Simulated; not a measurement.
# KI: geometry and frequencies at several levels

Wanted for KI: geometry and frequencies at several levels.

Method: the levels named in each step.

**The experiment to reproduce.**

The equilibrium K–I distance is 5.7596 a₀ (about 3.0 Å) in a reference compilation [2]; as an equilibrium value, it compares directly with the minimum of a calculated potential curve. Other compiled values are a dipole moment of 10.82 D [3] and an electron affinity of 0.728 ± 0.01 eV [1].

The compiled bond energy is 326 kJ/mol [5]. Spin-orbit coupling lowers the ground level of the free iodine atom by about 0.3 eV, so a calculation that omits it overestimates the energy of dissociation into neutral atoms by about 30 kJ/mol. The enthalpy of formation of the gas from the elements at 298 K is −29.8 kcal/mol, an older compiled value [6].

For dissociation into K⁺ and I⁻, two compiled well depths disagree: 4.601 eV [4] and 0.1622 a.u., or about 4.4 eV [2]. The first is preferable, because the bond energy above, combined with the ionisation energy of potassium and the electron affinity of iodine, leads to about 4.7 eV. The second is an old value, a few percent too low.

Two further values are doubtful. The appearance potential of KI⁺ from the vapour, 8.2 ± 0.3 eV [7], lies about 1 eV above later ionisation energies. The ¹²⁷I quadrupole coupling, 60 MHz in magnitude [8], is an old, rough figure and probably too small.

Sources

[1] a printed reference work, on electron affinities of molecules and radicals
[2] a printed reference work, on semiempirical potential curves for alkali halide diatomics
[3] a printed reference work, on molecular shape, bond polarity and dipole moments
[4] a printed reference work, on ionic bond model for alkali halide molecules
[5] a printed reference work, on melting points, boiling points and bond dissociation energies
[6] a printed reference work, on thermodynamic tables of gaseous halides and elements
[7] a printed reference work, on appearance potentials of alkali halide vapours
[8] a printed reference work, on nuclear quadrupole coupling in diatomic halides

The values used for the comparison:

Liu, Meijer, Perez-Rios, Phys. Chem. Chem. Phys. 22 (2020) 24191 reports, for the gas of IK: dipole moment 10.82 D.

How close the calculation comes is told below.

**1. The system as given**

Bond lengths: K1–I2 3.155 Å.

Coordinates:

```xyz
2

K     0.0000    0.0000    0.0000
I     0.0000    0.0000    3.1549
```

**2. A rough first relaxation, PBE-D4/def2-SVP**

This run stands in another session on the same molecule. It ended at:

```xyz
2

K     0.0000    0.0000    0.0419
I     0.0000    0.0000    3.1131
```

**3. Relaxation, HF/def2-SVP**

input.yaml reads:

```yaml
crystal:
  periodic: [false, false, false]
  atoms:
    - { symbol: K, position_ang: [0.0, 0.0, 0.04189151] }
    - { symbol: I, position_ang: [0.0, 0.0, 3.11305849] }
basis:
  gaussian: { orbitals: def2-SVP }
hamiltonian:
  xc: hf
relax:
  f_tol: 0.002
  max_steps: 150
```

Launch:

```bash
dft run input.yaml --threads 1 --pin off --max-ram 2560MiB --backend cpu --events-out ev --progress --plain --runs-dir out
```

What it wrote (excerpt; [...] marks lines left out):

```text
Warning: RAYON_NUM_THREADS=1 ignored (pool sized by the plan → 1); use --threads N
[...]
Functional definition: HF
[...]
628 factors; integrals over basis functions are off by at most 3.5e-4 eV
[...]
mean field -24376.59418766 eV, -895.8233133475 hartree, gradient 4.7e-5 eV, S^2 0.000000; 0 other end points of the search recorded, 0 dependent functions left out
[...]
reference -24376.59418766 eV, -895.8233133475 hartree; 22, 22 occupied and 28, 28 virtual orbitals, 628 factors
relax step   1: F+E_penalty+E_count = -24376.59418766 eV  Δ(F+E_penalty+E_count) = +0.000e0 eV  max|allowed force component| = 2.995e-1 eV/Å  Δτ_max = 0.0000 Å  (32 SCF iters, accepted)
[...]
relax step   3: F+E_penalty+E_count = -24376.60533495 eV  Δ(F+E_penalty+E_count) = -2.008e-3 eV  max|allowed force component| = 1.369e-2 eV/Å  Δτ_max = 0.0150 Å  (26 SCF iters, accepted)
[...]
relax step   4: F+E_penalty+E_count = -24376.60536239 eV  Δ(F+E_penalty+E_count) = -2.744e-5 eV  max|allowed force component| = 7.890e-5 eV/Å  Δτ_max = 0.0020 Å  (24 SCF iters, accepted)
628 factors; integrals over basis functions are off by at most 3.1e-4 eV
mean field -24376.60536239 eV, -895.8237240113 hartree, gradient 1.9e-5 eV, S^2 0.000000; 1 other end points of the search recorded, 0 dependent functions left out
[...]
reference -24376.60536239 eV, -895.8237240113 hartree; 22, 22 occupied and 28, 28 virtual orbitals, 628 factors
Total energy: -24376.60536239 eV, -895.8237240113 hartree
Atom 0 at     0.000000    -0.000000     0.002946 Å, force    -0.000000    -0.000000     0.000079 eV/Å
Atom 1 at    -0.000000     0.000000     3.152004 Å, force     0.000000     0.000000    -0.000079 eV/Å
Dipole moment:     0.000000     0.000000    -2.518846 e Å
```

It took 7.2 s on 1 thread of Arm Neoverse N1, shared host; peak memory 0.095 GiB.

Step by step:

```
step  E - E(step 1) (eV)  largest force component (eV/Å)
   1              0.0000                          0.2995
   2             -0.0091                          0.1218
   3             -0.0111                          0.0137
   4             -0.0112                          0.0001
```

Step 1 is the start.

Before: Bond lengths: K1–I2 3.071 Å.

After: Bond lengths: K1–I2 3.149 Å.

**4. Frequencies, HF/def2-SVP**

input.yaml reads:

```yaml
crystal:
  periodic: [false, false, false]
  atoms:
    - { symbol: K, position_ang: [0.0, 0.0, 0.00294613] }
    - { symbol: I, position_ang: [0.0, 0.0, 3.15200387] }
basis:
  gaussian: { orbitals: def2-SVP }
hamiltonian:
  xc: hf
phonons: {}
```

Launch:

```bash
dft run input.yaml --threads 1 --pin off --max-ram 2560MiB --backend cpu --events-out ev --progress --plain --runs-dir out
```

What it wrote (excerpt; [...] marks lines left out):

```text
Warning: RAYON_NUM_THREADS=1 ignored (pool sized by the plan → 1); use --threads N
[...]
[... 1 set-up line as earlier in the session ...]
[...]
628 factors; integrals over basis functions are off by at most 3.1e-4 eV
[...]
mean field -24376.60536239 eV, -895.8237240113 hartree, gradient 4.8e-5 eV, S^2 0.000000; 0 other end points of the search recorded, 0 dependent functions left out
[...]
reference -24376.60536239 eV, -895.8237240113 hartree; 22, 22 occupied and 28, 28 virtual orbitals, 628 factors
[...]
628 factors; integrals over basis functions are off by at most 3.1e-4 eV
[...]
mean field -24376.60536239 eV, -895.8237240113 hartree, gradient 5.5e-8 eV, S^2 0.000000; 0 other end points of the search recorded, 0 dependent functions left out
[...]
reference -24376.60536239 eV, -895.8237240113 hartree; 22, 22 occupied and 28, 28 virtual orbitals, 628 factors
[...]
628 factors; integrals over basis functions are off by at most 3.1e-4 eV
[...]
628 factors; integrals over basis functions are off by at most 3.0e-4 eV
mean field -24376.60535165 eV, -895.8237236165 hartree, gradient 3.9e-6 eV, S^2 0.000000; 0 other end points of the search recorded, 0 dependent functions left out
[...]
reference -24376.60535165 eV, -895.8237236165 hartree; 22, 22 occupied and 28, 28 virtual orbitals, 628 factors
[...]
628 factors; integrals over basis functions are off by at most 3.1e-4 eV
mean field -24376.60535199 eV, -895.8237236289 hartree, gradient 3.9e-6 eV, S^2 0.000000; 0 other end points of the search recorded, 0 dependent functions left out
[...]
reference -24376.60535199 eV, -895.8237236289 hartree; 22, 22 occupied and 28, 28 virtual orbitals, 628 factors
Total energy: -24376.60536239 eV, -895.8237240113 hartree
Atom 0 at     0.000000     0.000000     0.002946 Å, force    -0.000000    -0.000000     0.000079 eV/Å
Atom 1 at     0.000000     0.000000     3.152004 Å, force     0.000000     0.000000    -0.000079 eV/Å
Dipole moment:     0.000000     0.000000    -2.518849 e Å
Vibrations: 175.46 cm⁻¹, zero-point energy 0.010877 eV
```

Wall time 16 s (1 thread of Arm Neoverse N1, shared host); peak memory 0.094 GiB.

Harmonic frequencies (cm⁻¹; negative: imaginary): 175.

**5. Relaxation, LDA/def2-SVP**

input.yaml reads:

```yaml
crystal:
  periodic: [false, false, false]
  atoms:
    - { symbol: K, position_ang: [0.0, 0.0, 0.04189151] }
    - { symbol: I, position_ang: [0.0, 0.0, 3.11305849] }
basis:
  gaussian: { orbitals: def2-SVP }
hamiltonian:
  xc: lda
relax:
  f_tol: 0.002
  max_steps: 150
```

Launch:

```bash
dft run input.yaml --threads 1 --pin off --max-ram 2560MiB --backend cpu --events-out ev --progress --plain --runs-dir out
```

What it wrote (excerpt; [...] marks lines left out):

```text
Warning: RAYON_NUM_THREADS=1 ignored (pool sized by the plan → 1); use --threads N
[...]
Functional definition: SPW92
[...]
592 factors; their error is unknown
[...]
mean field -24366.84150525 eV, -895.4649088796 hartree, gradient 5.7e-5 eV, S^2 0.000000; 0 other end points of the search recorded, 0 dependent functions left out
[...]
reference -24366.84161902 eV, -895.4649130604 hartree; 22, 22 occupied and 28, 28 virtual orbitals, 592 factors
relax step   1: F+E_penalty+E_count = -24366.84150525 eV  Δ(F+E_penalty+E_count) = +0.000e0 eV  max|allowed force component| = 2.184e-1 eV/Å  Δτ_max = 0.0000 Å  (23 SCF iters, accepted)
[...]
relax step   3: F+E_penalty+E_count = -24366.84820526 eV  Δ(F+E_penalty+E_count) = -1.473e-3 eV  max|allowed force component| = 1.250e-2 eV/Å  Δτ_max = 0.0153 Å  (22 SCF iters, accepted)
[...]
relax step   4: F+E_penalty+E_count = -24366.84822413 eV  Δ(F+E_penalty+E_count) = -1.887e-5 eV  max|allowed force component| = 1.151e-3 eV/Å  Δτ_max = 0.0017 Å  (16 SCF iters, accepted)
592 factors; their error is unknown
mean field -24366.84822413 eV, -895.4651557938 hartree, gradient 3.7e-5 eV, S^2 0.000000; 1 other end points of the search recorded, 0 dependent functions left out
[...]
reference -24366.84833851 eV, -895.4651599972 hartree; 22, 22 occupied and 28, 28 virtual orbitals, 592 factors
Total energy: -24366.84833851 eV, -895.4651599972 hartree
Atom 0 at    -0.000000    -0.000000     0.071475 Å, force     0.000000     0.000000     0.001151 eV/Å
Atom 1 at     0.000000     0.000000     3.083475 Å, force     0.000000     0.000000    -0.001151 eV/Å
Dipole moment:     0.000000     0.000000    -2.146681 e Å
```

Wall time 6.7 s (1 thread of Arm Neoverse N1, shared host); peak memory 0.11 GiB.

The steps of the relaxation:

| step | energy from step 1 (eV) | largest force component (eV/Å) |
| --- | --- | --- |
| 1 | 0.0000 | 0.2184 |
| 2 | -0.0052 | 0.1068 |
| 3 | -0.0067 | 0.0125 |
| 4 | -0.0067 | 0.0012 |

Step 1 is the start.

Before: Bond lengths: K1–I2 3.071 Å.

After: Bond lengths: K1–I2 3.012 Å.

**6. Frequencies, LDA/def2-SVP**

input.yaml reads:

```yaml
crystal:
  periodic: [false, false, false]
  atoms:
    - { symbol: K, position_ang: [0.0, 0.0, 0.07147485] }
    - { symbol: I, position_ang: [0.0, 0.0, 3.08347515] }
basis:
  gaussian: { orbitals: def2-SVP }
hamiltonian:
  xc: lda
phonons: {}
```

Launch:

```bash
dft run input.yaml --threads 1 --pin off --max-ram 2560MiB --backend cpu --events-out ev --progress --plain --runs-dir out
```

What it wrote (excerpt; [...] marks lines left out):

```text
Warning: RAYON_NUM_THREADS=1 ignored (pool sized by the plan → 1); use --threads N
[...]
[... 1 set-up line as earlier in the session ...]
[...]
592 factors; their error is unknown
[...]
mean field -24366.84822413 eV, -895.4651557938 hartree, gradient 5.1e-5 eV, S^2 0.000000; 0 other end points of the search recorded, 0 dependent functions left out
[...]
reference -24366.84833851 eV, -895.4651599972 hartree; 22, 22 occupied and 28, 28 virtual orbitals, 592 factors
[...]
592 factors; their error is unknown
[...]
mean field -24366.84822413 eV, -895.4651557937 hartree, gradient 4.8e-7 eV, S^2 0.000000; 0 other end points of the search recorded, 0 dependent functions left out
[...]
reference -24366.84833851 eV, -895.4651599972 hartree; 22, 22 occupied and 28, 28 virtual orbitals, 592 factors
[...]
592 factors; their error is unknown
[...]
reference -24366.84833851 eV, -895.4651599972 hartree; 22, 22 occupied and 28, 28 virtual orbitals, 592 factors
[...]
592 factors; their error is unknown
mean field -24366.84820857 eV, -895.4651552221 hartree, gradient 1.3e-6 eV, S^2 0.000000; 0 other end points of the search recorded, 0 dependent functions left out
[...]
reference -24366.84832292 eV, -895.4651594245 hartree; 22, 22 occupied and 28, 28 virtual orbitals, 592 factors
[...]
592 factors; their error is unknown
[...]
mean field -24366.84821425 eV, -895.4651554309 hartree, gradient 8.7e-7 eV, S^2 0.000000; 0 other end points of the search recorded, 0 dependent functions left out
[...]
reference -24366.84832866 eV, -895.4651596354 hartree; 22, 22 occupied and 28, 28 virtual orbitals, 592 factors
Total energy: -24366.84833851 eV, -895.4651599972 hartree
Atom 0 at     0.000000     0.000000     0.071475 Å, force    -0.000000     0.000000     0.001151 eV/Å
Atom 1 at     0.000000     0.000000     3.083475 Å, force     0.000000     0.000000    -0.001151 eV/Å
Dipole moment:    -0.000000     0.000000    -2.146679 e Å
Vibrations: 192.40 cm⁻¹, zero-point energy 0.011927 eV
```

Run time: 13 s. Hardware: 1 thread of Arm Neoverse N1, shared host; peak memory 0.1 GiB.

Harmonic frequencies (cm⁻¹; negative: imaginary): 192.

**7. Relaxation, PBE-D4/def2-SVP**

input.yaml reads:

```yaml
crystal:
  periodic: [false, false, false]
  atoms:
    - { symbol: K, position_ang: [0.0, 0.0, 0.04189151] }
    - { symbol: I, position_ang: [0.0, 0.0, 3.11305849] }
basis:
  gaussian: { orbitals: def2-SVP }
hamiltonian:
  xc: pbe
  dispersion: d4
relax:
  f_tol: 0.002
  max_steps: 150
```

Launch:

```bash
dft run input.yaml --threads 1 --pin off --max-ram 2560MiB --backend cpu --events-out ev --progress --plain --runs-dir out
```

What it wrote (excerpt; [...] marks lines left out):

```text
Warning: RAYON_NUM_THREADS=1 ignored (pool sized by the plan → 1); use --threads N
[...]
Functional definition: PBE
[...]
592 factors; their error is unknown
[...]
mean field -24419.23988670 eV, -897.3905138811 hartree, gradient 3.8e-5 eV, S^2 0.000000; 0 other end points of the search recorded, 0 dependent functions left out
[...]
reference -24419.24000723 eV, -897.3905183104 hartree; 22, 22 occupied and 28, 28 virtual orbitals, 592 factors
relax step   1: F+E_penalty+E_count = -24419.26627464 eV  Δ(F+E_penalty+E_count) = +0.000e0 eV  max|allowed force component| = 2.139e-2 eV/Å  Δτ_max = 0.0000 Å  (24 SCF iters, accepted)
[...]
relax step   2: F+E_penalty+E_count = -24419.26632382 eV  Δ(F+E_penalty+E_count) = -4.918e-5 eV  max|allowed force component| = 1.006e-2 eV/Å  Δτ_max = 0.0016 Å  (17 SCF iters, accepted)
[...]
relax step   3: F+E_penalty+E_count = -24419.26633791 eV  Δ(F+E_penalty+E_count) = -1.409e-5 eV  max|allowed force component| = 9.957e-5 eV/Å  Δτ_max = 0.0014 Å  (18 SCF iters, accepted)
592 factors; their error is unknown
[...]
mean field -24419.23995955 eV, -897.3905165581 hartree, gradient 3.0e-5 eV, S^2 0.000000; 1 other end points of the search recorded, 0 dependent functions left out
[...]
reference -24419.24008005 eV, -897.3905209863 hartree; 22, 22 occupied and 28, 28 virtual orbitals, 592 factors
Total energy: -24419.26645841 eV, -897.3914903732 hartree
Atom 0 at    -0.000000     0.000000     0.038937 Å, force     0.000000     0.000000    -0.000100 eV/Å
Atom 1 at     0.000000    -0.000000     3.116013 Å, force     0.000000     0.000000     0.000100 eV/Å
Dipole moment:     0.000000     0.000000    -2.203719 e Å
```

Run time: 9.2 s. Hardware: 1 thread of Arm Neoverse N1, shared host; peak memory 0.11 GiB.

Relaxation path:

| step | E - E(step 1) (eV) | largest force component (eV/Å) |
| --- | --- | --- |
| 1 | 0.0000 | 0.0214 |
| 2 | 0.0000 | 0.0101 |
| 3 | -0.0001 | 0.0001 |

Step 1 is the start.

Before: Bond lengths: K1–I2 3.071 Å.

After: Bond lengths: K1–I2 3.077 Å.

**8. Frequencies, PBE-D4/def2-SVP**

input.yaml reads:

```yaml
crystal:
  periodic: [false, false, false]
  atoms:
    - { symbol: K, position_ang: [0.0, 0.0, 0.03893742] }
    - { symbol: I, position_ang: [0.0, 0.0, 3.11601258] }
basis:
  gaussian: { orbitals: def2-SVP }
hamiltonian:
  xc: pbe
  dispersion: d4
phonons: {}
```

Launch:

```bash
dft run input.yaml --threads 1 --pin off --max-ram 2560MiB --backend cpu --events-out ev --progress --plain --runs-dir out
```

What it wrote (excerpt; [...] marks lines left out):

```text
Warning: RAYON_NUM_THREADS=1 ignored (pool sized by the plan → 1); use --threads N
[...]
[... 1 set-up line as earlier in the session ...]
[...]
592 factors; their error is unknown
[...]
mean field -24419.23995955 eV, -897.3905165581 hartree, gradient 3.8e-5 eV, S^2 0.000000; 0 other end points of the search recorded, 0 dependent functions left out
[...]
reference -24419.24008005 eV, -897.3905209863 hartree; 22, 22 occupied and 28, 28 virtual orbitals, 592 factors
[...]
592 factors; their error is unknown
[...]
mean field -24419.23995955 eV, -897.3905165582 hartree, gradient 4.8e-7 eV, S^2 0.000000; 0 other end points of the search recorded, 0 dependent functions left out
[...]
reference -24419.24008005 eV, -897.3905209864 hartree; 22, 22 occupied and 28, 28 virtual orbitals, 592 factors
[...]
592 factors; their error is unknown
[...]
reference -24419.24008005 eV, -897.3905209864 hartree; 22, 22 occupied and 28, 28 virtual orbitals, 592 factors
[...]
592 factors; their error is unknown
mean field -24419.23995272 eV, -897.3905163072 hartree, gradient 1.3e-6 eV, S^2 0.000000; 0 other end points of the search recorded, 0 dependent functions left out
[...]
reference -24419.24007320 eV, -897.3905207349 hartree; 22, 22 occupied and 28, 28 virtual orbitals, 592 factors
[...]
592 factors; their error is unknown
[...]
mean field -24419.23994407 eV, -897.3905159894 hartree, gradient 8.3e-7 eV, S^2 0.000000; 0 other end points of the search recorded, 0 dependent functions left out
[...]
reference -24419.24006458 eV, -897.3905204180 hartree; 22, 22 occupied and 28, 28 virtual orbitals, 592 factors
Total energy: -24419.26645841 eV, -897.3914903732 hartree
Atom 0 at     0.000000     0.000000     0.038937 Å, force    -0.000000    -0.000000    -0.000100 eV/Å
Atom 1 at     0.000000     0.000000     3.116013 Å, force     0.000000     0.000000     0.000100 eV/Å
Dipole moment:    -0.000000     0.000000    -2.203718 e Å
Vibrations: 180.29 cm⁻¹, zero-point energy 0.011176 eV
```

Run time: 19 s. Hardware: 1 thread of Arm Neoverse N1, shared host; peak memory 0.11 GiB.

Harmonic frequencies (cm⁻¹; negative: imaginary): 180.

**9. The levels compared**

| level | K1–I2 (Å) | rotational constants (MHz) | dipole (D) | highest frequency (cm⁻¹) | CPU time |
| --- | --- | --- | --- | --- | --- |
| HF/def2-SVP | 3.1491 | 1709.6 | 12.10 | 175 | 7.1 s |
| LDA/def2-SVP | 3.0120 | 1868.7 | 10.31 | 192 | 6.6 s |
| PBE-D4/def2-SVP | 3.0771 | 1790.5 | 10.58 | 180 | 9.2 s |

Constants are for the commonest isotopes at the equilibrium geometry; times are CPU times of the relaxations.

**10. Results**

```
                      quantity     value
      K1–I2 at PBE-D4/def2-SVP   3.077 Å
frequencies at PBE-D4/def2-SVP  180 cm⁻¹
```

The K–I distance spreads over 0.137 Å, from LDA/def2-SVP (shortest) to HF/def2-SVP. A measured dipole moment of IK is 10.82 D (Liu, Meijer, Perez-Rios, Phys. Chem. Chem. Phys. 22 (2020) 24191); the calculated 10.58 D misses it by -2.2 %. That is PBE-D4/def2-SVP. No mode is imaginary, so the geometry is a minimum. Heavy atoms carry effective core potentials in def2 sets, and spin-orbit coupling is left out.
